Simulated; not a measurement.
# Carbon monoxide (CO): ionisation energy by level of theory

How much energy removes an electron from carbon monoxide (CO) at fixed geometry? The cation is run at each level and the neutral's energy taken from earlier runs.

The runs use an electronic-structure code, Gaussian basis; unrestricted cation, the program's frozen cores in correlated methods.

Plan: UKS PBE-D4/def2-TZVPP; UKS r2SCAN-D4/def2-TZVPP; UKS PBE0-D4/def2-TZVPP; UKS B3LYP-D4/def2-TZVPP; UKS wB97X-V/def2-TZVPP; UKS wB97M-V/def2-TZVPP; UKS B2PLYP/def2-TZVPP; UHF-CCSD(T)/def2-TZVPP; UHF-CCSD(T)/def2-QZVPP; extrapolation to the limit; then −ε(HOMO) from the neutral's earlier runs with LDA (SPW92), PBE-D4, revPBE-D4, BLYP-D4, r2SCAN-D4, B97M-V, PBE0-D4, B3LYP-D4, r2SCANh-D4, r2SCAN0-D4, HSE06-D4, BHLYP-D4, CAM-B3LYP-D4, LC-ωPBE, ωB97X-V, ωB97M-V.

**1. The geometry**

The geometry comes from an earlier relaxation with PBE0-D4 in a triple-zeta def2 set; it is a stationary point.

SMILES `[C-]#[O+]`, 2 atoms, charge 0, spin multiplicity 1.

Atoms are counted from 1 here; the program's logs count them from 0.

Bond lengths: C1–O2 1.123 Å.

**2. Cation, UKS PBE-D4/def2-TZVPP**

in.yaml reads:

```yaml
crystal:
  periodic: [false, false, false]
  atoms:
    - {symbol: C, position_ang: [0.479925, -0.155065, 0.247237]}
    - {symbol: O, position_ang: [-0.479925, 0.155065, -0.247237]}
basis:
  gaussian: {orbitals: def2-TZVPP}
total_charge: 1
magnetization: {spin_polarized: true, initial_magnetization: 1}
hamiltonian: {xc: pbe, dispersion: d4}
```

Run with:

```bash
$ dft run in.yaml --threads 2 --pin off --events-out ev --progress --plain --max-ram 32768MiB --backend cpu
```

The runs that follow: Cation, UKS r2SCAN-D4/def2-TZVPP; Cation, UKS PBE0-D4/def2-TZVPP; Cation, UKS B3LYP-D4/def2-TZVPP; Cation, UKS wB97X-V/def2-TZVPP; Cation, UKS wB97M-V/def2-TZVPP; Cation, UKS B2PLYP (frozen core)/def2-TZVPP; Cation, UHF-CCSD(T)/def2-TZVPP; Cation, UHF-CCSD(T)/def2-QZVPP.

**Question.** What will the summary of the whole plan be? Wanted: ionisation energy, CCSD(T)/CBS; nearest functional by difference; nearest −ε(HOMO); −ε(HOMO) of PBE; T1 of the cation.

The runs gave:

| quantity | value |
| --- | --- |
| ionisation energy, CCSD(T)/CBS | 14.05 eV |
| nearest functional by difference | PBE0-D4 (-0.06 eV) |
| nearest −ε(HOMO) | LC-ωPBE (-0.25 eV) |
| −ε(HOMO) of PBE | 8.99 eV |
| T1 of the cation | 0.056 |

In words: By cation minus neutral, the functionals miss by 0.22 eV at most. The PBE orbital energy is 5.1 eV too small: a semilocal HOMO is no ionisation energy. Among orbital estimates LC-ωPBE comes nearest. Hartree-Fock falls 0.99 eV short, as the neutral has more correlation energy than the cation. The cation's T1 (from the report) is 0.056, above the customary mark of 0.045 for open shells, so the coupled-cluster value is less safe.

**Sources of the measured values.**

The most precise values are for electronically excited states of the gas, and each belongs to one isotopologue and one vibrational level. Term energies are counted from the lowest rovibrational level of $X\,^1\Sigma^+$.

For $^{13}\mathrm{C}^{17}\mathrm{O}$, Fourier-transform emission and vacuum-ultraviolet absorption spectra place the $v=0$ levels of $A\,^1\Pi$, $B\,^1\Sigma^+$ and $C\,^1\Sigma^+$ at $64757.7221 \pm 0.0010$, $86917.1236 \pm 0.0014$ and $91918.9416 \pm 0.0017\ \mathrm{cm^{-1}}$, the errors being one standard deviation of the fit only [3]. The absolute accuracy of the $B$ and $C$ energies is no better than $0.04\ \mathrm{cm^{-1}}$. The energy of $A\,^1\Pi$ between potential minima lies roughly $300\ \mathrm{cm^{-1}}$ above its $v=0$ term value, because the zero-point energy falls on excitation.

For $^{12}\mathrm{C}^{16}\mathrm{O}$, absorption and laser data give $A\,^1\Pi$ levels at $67675.9408 \pm 0.0006$ ($v=2$), $69088.368 \pm 0.018$ ($v=3$) and $70465.956 \pm 0.007\ \mathrm{cm^{-1}}$ ($v=4$) [6]. The successive spacings, $1412.43$ and $1377.59\ \mathrm{cm^{-1}}$, test an anharmonic potential curve rather than a harmonic frequency.

All these $A\,^1\Pi$ energies are deperturbed: the mixing with neighbouring states has been removed in a fit. They therefore compare with a calculation of the uncoupled state, not directly with observed lines. The mixing matters, since $I\,^1\Sigma^-$ ($v=3$) lies at $67696.79 \pm 0.03\ \mathrm{cm^{-1}}$ [6], only $21\ \mathrm{cm^{-1}}$ above $A\,^1\Pi$ ($v=2$).

The rotational constants of $^{13}\mathrm{C}^{17}\mathrm{O}$ include $1.493035 \pm 0.000018$ and $1.472586 \pm 0.000016\ \mathrm{cm^{-1}}$ for deperturbed $A\,^1\Pi$ with $v=0$ and $1$, and $1.8132349 \pm 0.0000093$ and $1.8095821 \pm 0.0000082\ \mathrm{cm^{-1}}$ for the $v=0$ levels of $B\,^1\Sigma^+$ and $C\,^1\Sigma^+$ [3]. They are to be compared with calculated $B_v$, using the masses of this isotopologue, and not with $B_e$.

For $d\,^3\Delta$ ($v=4$) in $^{12}\mathrm{C}^{16}\mathrm{O}$, absorption by gas at 900 K gives a spin-orbit constant of $-16.52 \pm 0.01\ \mathrm{cm^{-1}}$ and a spin-spin constant of $1.15 \pm 0.03\ \mathrm{cm^{-1}}$, from a fit that held the $A\,^1\Pi$ term energies and rotational constants at earlier values [1]. Both are effective parameters of that fit.

Higher up, laser photodissociation of $^{13}\mathrm{C}^{16}\mathrm{O}$ in a supersonic beam gives a band head at $107201.3 \pm 1.5\ \mathrm{cm^{-1}}$ for the $(5p\sigma)\,^1\Sigma^+$ state and an $R(0)$ line at $107291.4 \pm 1.5\ \mathrm{cm^{-1}}$ for $(5p\pi)\,^1\Pi$, both with $v'=0$ [5]. Neither is a vertical excitation energy.

The thermochemical values come from reference works and serve as general checks. At 298 K they are a formation enthalpy of $-110.54\ \mathrm{kJ/mol}$ [2], a combustion enthalpy of $-283.0\ \mathrm{kJ}$ per mole of CO [8] and a dissociation enthalpy of $256.9\ \mathrm{kcal/mol}$ [4], which is not a well depth. The standard entropy is $197.6\ \mathrm{J/(mol\,K)}$ [7].

The stretching band at $2090\ \mathrm{cm^{-1}}$ belongs to $\mathrm{C}^{18}\mathrm{O}$ formed in an electron-irradiated $^{13}\mathrm{C}^{18}\mathrm{O}{:}\mathrm{CS_2}$ ice at 7 K [9]. It is an anharmonic fundamental of a molecule in a solid, and so only an approximate guide to the free one.

Sources

[1] "VUV-synchrotron absorption studies of N$_2$ and CO at 900 K" (2015, arXiv:1501.03195)
[2] a printed reference work, on heat capacity and heats of formation for combustion
[3] "Fourier-transform spectroscopy of $^{13}$C$^{17}$O and deperturbation analysis of the A$^1\Pi$ ($\nu$ = 0 - 3) levels" (2022, arXiv:2204.11466)
[4] a printed reference work, on bond dissociation energies of gaseous molecules
[5] "Strong and selective isotope effect in the vacuum ultraviolet photodissociation branching ratios of carbon monoxide" (2019, doi:10.1038/s41467-019-11086-z)
[6] "Spectroscopy and perturbation analysis of the CO A$^1\Pi-$X$^1\Sigma^+$ (2,0), (3,0) and (4,0) bands" (2015, arXiv:1510.02509)
[7] a printed reference work, on thermochemical and physical properties of inorganic compounds
[8] a printed reference work, on standard thermochemical data of inorganic and organic substances
[9] "Ice origins of OCS and chemistry of CS2-bearing ice mantles" (2024, arXiv:2410.07736)

A printed reference work, monograph reports, for the gas of CO: ionisation energy 14.01 eV (vertical).

Cost: 27 of the runs behind this (inputs of 2 atoms) needed 0.2 to 5.5 s of wall time each (median 0.45 s), on 2 threads (processor not recorded). Among them: revPBE-D4/def2-TZVPP single point, 0.2 s; CAM-B3LYP-D4/def2-TZVPP single point, 0.3 s; PBE-D4/def2-TZVPP, 0.4 s; wB97X-V/def2-TZVPP single point, 0.65 s; r2SCAN-D4/def2-TZVPP, 0.9 s; CCSD(T)/def2-QZVPP, 5.5 s. Each time covers all that its run computed. The program was a development build.
